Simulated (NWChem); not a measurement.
**CH3 (SMILES [CH3]): levels of theory compared**

We compute a comparison of 6 runs (U-wB97X/cc-pVTZ, UCAM-B3LYP/cc-pVTZ, UB2PLYP/cc-pVTZ, UB3LYP/cc-pVTZ, UBHLYP/cc-pVTZ, UMP3/cc-pVTZ) of CH3. 

Program for the calculation: NWChem 7.3.0.

**What is known from experiment.**

The values concern the free radical, except for two hyperfine splittings taken in condensed surroundings.

The adiabatic ionisation energy from ZEKE photoelectron spectroscopy of the gas-phase radical is 9.8380 ± 0.0004 eV, as compiled in [4]. Other reference works give 9.843 eV [5] and 9.84 eV [6] for the first ionisation energy.

The compiled electron affinity is 0.08 ± 0.03 eV [1]. Photoelectron imaging at 3.5 eV of a fragment from photodissociated pyruvate anions gave an adiabatic value of about 0.1 eV; the fragment was identified as CH₃⁻ with the help of a molecular dynamics simulation [2]. This is a consistency check rather than a finer measurement.

The compiled enthalpy of formation at 298 K is 145.7 kJ/mol [7] or 146.7 kJ/mol [8], and a standard value of 145.7 kJ/mol also appears in [9]. At 0 K it is 150.0 kJ/mol [8], the more direct counterpart of a calculation without thermal terms. At 298.16 K the gas has a compiled heat capacity Cp of 9.25 cal/(mol K) and an entropy of 46.38 cal/(mol K) [3].

The compiled H₂C–H dissociation energy is 462 kJ/mol [5], which matches a bond enthalpy near 298 K. A static well depth lies higher by roughly 30 kJ/mol, mainly because the radical loses zero-point energy when the bond breaks.

The radical is planar, with H–C–H angles of 120° [11]. Compiled C–H lengths are 1.074 Å [5], 1.079 Å [11] and 1.091 Å [10]. The last is unusually long against the accepted length of about 1.08 Å, and the other two are not a test at the level of a few thousandths of an ångström.

The isotropic ¹³C coupling, measured by EPR in liquid solution, is 3.85 mT as compiled in [13]. Out-of-plane vibration mixes carbon s character into the singly occupied orbital, so a calculation at the fixed planar geometry should fall below this value.

For CD₃, made by 248 nm photolysis of CD₃CN in a frozen ionic liquid at 50 K, the line separation is 3.3 G, against a quoted literature value of 3.4 G; the lines overlap the signal of another radical [12]. A calculated proton coupling must be divided by about 6.5 before its magnitude is compared.

Sources

[1] a printed reference work, on electron affinities of molecules and radicals
[2] "Photochemistry of the pyruvate anion produces CO2, CO, CH3–, CH3, and a low energy electron" (2022, doi:10.1038/s41467-022-28582-4)
[3] a printed reference work, on ab initio thermochemistry of hydrogen abstraction reactions
[4] a printed reference work, on photoelectron spectroscopy and thermochemistry of reactive organic molecules
[5] a printed reference work, on structure and properties of AH3 type molecules
[6] a printed reference work, on gas-phase proton affinities and ionisation energies
[7] a printed reference work, on hydrocarbon photochemistry in outer planet atmospheres
[8] a printed reference work, on gas-phase enthalpies of formation of atmospheric species
[9] a printed reference work, on standard thermodynamic properties of chemical substances
[10] a printed reference work, on fitting interatomic potentials for hydrocarbons
[11] a printed reference work, on INDO calculated versus experimental small molecule geometries
[12] "EPR Study of Radicals in Irradiated Ionic Liquids and Implications for the Radiation Stability of Ionic Liquid-Based Extraction Systems" (2007, arXiv:physics/0703027)
[13] a printed reference work, on EPR hyperfine couplings of sigma-type organic radicals

The runs below aren't set against these values.

## Step 1: The system as given

CH3: 4 atoms, total charge 0, spin state doublet. SMILES: `[CH3]`. The coordinates come from a PBE0-D4/def2-TZVP relaxation.

Bond lengths: C1–H2 1.080 Å, C1–H3 1.080 Å, C1–H4 1.080 Å. Angles: H2–C1–H3 120.0°, H2–C1–H4 120.0°, H3–C1–H4 120.0°.

## Step 2: Energy and forces at U-wB97X/cc-pVTZ (run 1)

Contents of ch3.nw:

```
start ch3
title "CH3 gradient"
memory 2200 mb
charge 0
geometry units angstrom noautosym nocenter noautoz
   C        0.000000       0.000000       0.000000
   H        0.091200       0.901900       0.587200
   H       -0.883200      -0.167600      -0.598700
   H        0.792000      -0.734300       0.011400
end
basis spherical bse
   * library cc-pVTZ
end
dft
   xc wb97x
   mult 2
   grid xfine
   convergence energy 1e-08
   iterations 100
   mulliken
   print low
end
task dft gradient
```

On the command line:

```
nwchem ch3.nw > ch3.out
```

What it wrote:

```text
[...]
 d= 0,ls=0.0,diis     1    -39.8261661973 -4.95D+01  1.28D-03  2.59D-02     2.3
[...]
 d= 0,ls=0.0,diis     8    -39.8377444170 -8.32D-10  3.04D-07  1.48D-10    17.9
[...]
         Total DFT energy =      -39.837744417008
      One electron energy =      -71.653171866953
           Coulomb energy =       28.628433551541
    Exchange-Corr. energy =       -6.480592180245
 Nuclear repulsion energy =        9.667586078650
[...]
      Total Density - Mulliken Population Analysis
     ---------------------------------------------
    Atom       Charge   Shell Charges
 -----------   ------   -------------------------------------------------------
    1 C    6     6.39   1.97  0.18  0.79  0.43  0.84  1.42  0.74  0.01  0.01  0.00
    2 H    1     0.87   0.27  0.46  0.10  0.01  0.02  0.00
    3 H    1     0.87   0.27  0.46  0.10  0.01  0.02  0.00
    4 H    1     0.87   0.27  0.46  0.10  0.01  0.02  0.00
[...]
      <S2> =      0.7541 (Exact =     0.7500)
[...]
                         DFT ENERGY GRADIENTS
    atom               coordinates                        gradient
                 x          y          z           x          y          z
   1 C       0.000000   0.000000   0.000000    0.000000   0.000012   0.000009
   2 H       0.172343   1.704344   1.109647    0.000095   0.000967   0.000627
   3 H      -1.669006  -0.316718  -1.131379   -0.000951  -0.000181  -0.000646
   4 H       1.496663  -1.387626   0.021543    0.000856  -0.000798   0.000009
 Task  times  cpu:       25.8s     wall:       25.8s
 Total times  cpu:       25.9s     wall:       25.9s
```

It took 26 s on 1 thread of AMD EPYC 9R45 (Zen 5), shared host; peak memory 0.13 GiB.

## Step 3: Energy and forces at UCAM-B3LYP/cc-pVTZ (run 2)

Contents of mol.nw:

```
start mol
memory 2200 mb

geometry units angstrom noautosym nocenter noautoz
C        0.000000       0.000000       0.000000
H        0.091200       0.901900       0.587200
H       -0.883200      -0.167600      -0.598700
H        0.792000      -0.734300       0.011400
end

basis "ao basis" spherical bse
* library cc-pVTZ
end

dft
xc xcamb88 1.00 lyp 0.81 vwn_5 0.19 hfexch 1.00
cam 0.33 cam_alpha 0.19 cam_beta 0.46
mult 2
grid xfine
convergence energy 1e-08
direct
maxiter 100
mulliken
print low
end

task dft gradient
```

On the command line:

```
nwchem mol.nw > mol.out
```

What it wrote:

```text
[...]
 d= 0,ls=0.0,diis     1    -39.8150289693 -4.95D+01  1.17D-03  3.47D-02     1.9
[...]
 d= 0,ls=0.0,diis     8    -39.8271538952 -5.15D-10  2.06D-07  8.01D-11    15.0
[...]
         Total DFT energy =      -39.827153895172
      One electron energy =      -71.653228520814
           Coulomb energy =       28.622750166128
    Exchange-Corr. energy =       -6.464261619136
 Nuclear repulsion energy =        9.667586078650
[...]
      Total Density - Mulliken Population Analysis
     ---------------------------------------------
    Atom       Charge   Shell Charges
 -----------   ------   -------------------------------------------------------
    1 C    6     6.36   1.96  0.19  0.79  0.41  0.86  1.39  0.74  0.01  0.01  0.00
    2 H    1     0.88   0.27  0.46  0.12  0.01  0.02  0.00
    3 H    1     0.88   0.27  0.46  0.12  0.01  0.02  0.00
    4 H    1     0.88   0.27  0.46  0.12  0.01  0.02  0.00
[...]
      <S2> =      0.7536 (Exact =     0.7500)
[...]
                         DFT ENERGY GRADIENTS
    atom               coordinates                        gradient
                 x          y          z           x          y          z
   1 C       0.000000   0.000000   0.000000    0.000000   0.000012   0.000009
   2 H       0.172343   1.704344   1.109647    0.000156   0.001577   0.001024
   3 H      -1.669006  -0.316718  -1.131379   -0.001549  -0.000294  -0.001051
   4 H       1.496663  -1.387626   0.021543    0.001392  -0.001295   0.000017
 Task  times  cpu:       22.6s     wall:       22.6s
 Total times  cpu:       22.6s     wall:       22.6s
```

Wall time 23 s (1 thread of AMD EPYC 9R45 (Zen 5), shared host); peak memory 0.13 GiB.

Runs 3 to 5 aren't shown in full; the table further down has their settings and results.

## Step 4: The energy at UMP3/cc-pVTZ (run 6)

Contents of input.nw:

```
start input
title "CH3 energy"
memory stack 880 mb heap 220 mb global 1100 mb
charge 0

geometry units angstrom noautosym nocenter noautoz
 C     0.000000    0.000000    0.000000
 H     0.091200    0.901900    0.587200
 H    -0.883200   -0.167600   -0.598700
 H     0.792000   -0.734300    0.011400
end

basis spherical bse
 C library cc-pVTZ
 H library cc-pVTZ
end

scf
 doublet
 uhf
 thresh 1e-08
 maxiter 80
end

tce
 scf
 mbpt3
 freeze core 1
 maxiter 60
end

task tce
```

On the command line:

```
nwchem input.nw > input.out
```

What it wrote:

```text
[...]
  functions       =    72
[...]
  wavefunction    = UHF
[...]
         Total SCF energy =    -39.577436149163
      One electron energy =    -71.569315904340
      Two electron energy =     22.324293676527
 Nuclear repulsion energy =      9.667586078650
                       Sz =      0.5000
                 Sz(Sz+1) =      0.7500
                      S^2 =      0.7618
[...]
         Wavefunction type : Unrestricted Hartree-Fock
          No. of electrons :     9
[...]
         Spin multiplicity : doublet
[...]
```

Run time: 9.9 s. Hardware: 1 thread of AMD EPYC 9R45 (Zen 5), shared host; peak memory 0.9 GiB.

## Step 5: All runs side by side

| run | level | task | frozen core orbitals | energy (Eh) | ⟨S²⟩ | largest force (eV/Å) | wall time |
| --- | --- | --- | --- | --- | --- | --- | --- |
| 1 | U-wB97X/cc-pVTZ | gradient | – | -39.837744 | 0.754 | 0.060 | 26 s |
| 2 | UCAM-B3LYP/cc-pVTZ | gradient | – | -39.827154 | 0.754 | 0.098 | 23 s |
| 3 | UB2PLYP/cc-pVTZ | energy | 1 | -39.810627 | 0.756 | – | 11 s |
| 4 | UB3LYP/cc-pVTZ | gradient | – | -39.858663 | 0.754 | 0.074 | 12 s |
| 5 | UBHLYP/cc-pVTZ | gradient | – | -39.828621 | 0.755 | 0.342 | 12 s |
| 6 | UMP3/cc-pVTZ | energy | 1 | -39.753750 | 0.762 | – | 9.9 s |

## Step 6: What came out

```
                                                         quantity         value
                                              run 6: total energy  -39.75375 Eh
run 6: HOMO energy (Hartree–Fock orbitals) (highest over α and β)     -10.47 eV
 run 6: LUMO energy (Hartree–Fock orbitals) (lowest over α and β)       3.32 eV
                run 6: correlation energy (1 core orbital frozen)    -176.3 mEh
                         run 6: ⟨S²⟩ of the reference determinant         0.762
```

In words: Totals of different functionals can't be ranked against each other. All runs together took 94 s, the longest 26 s.
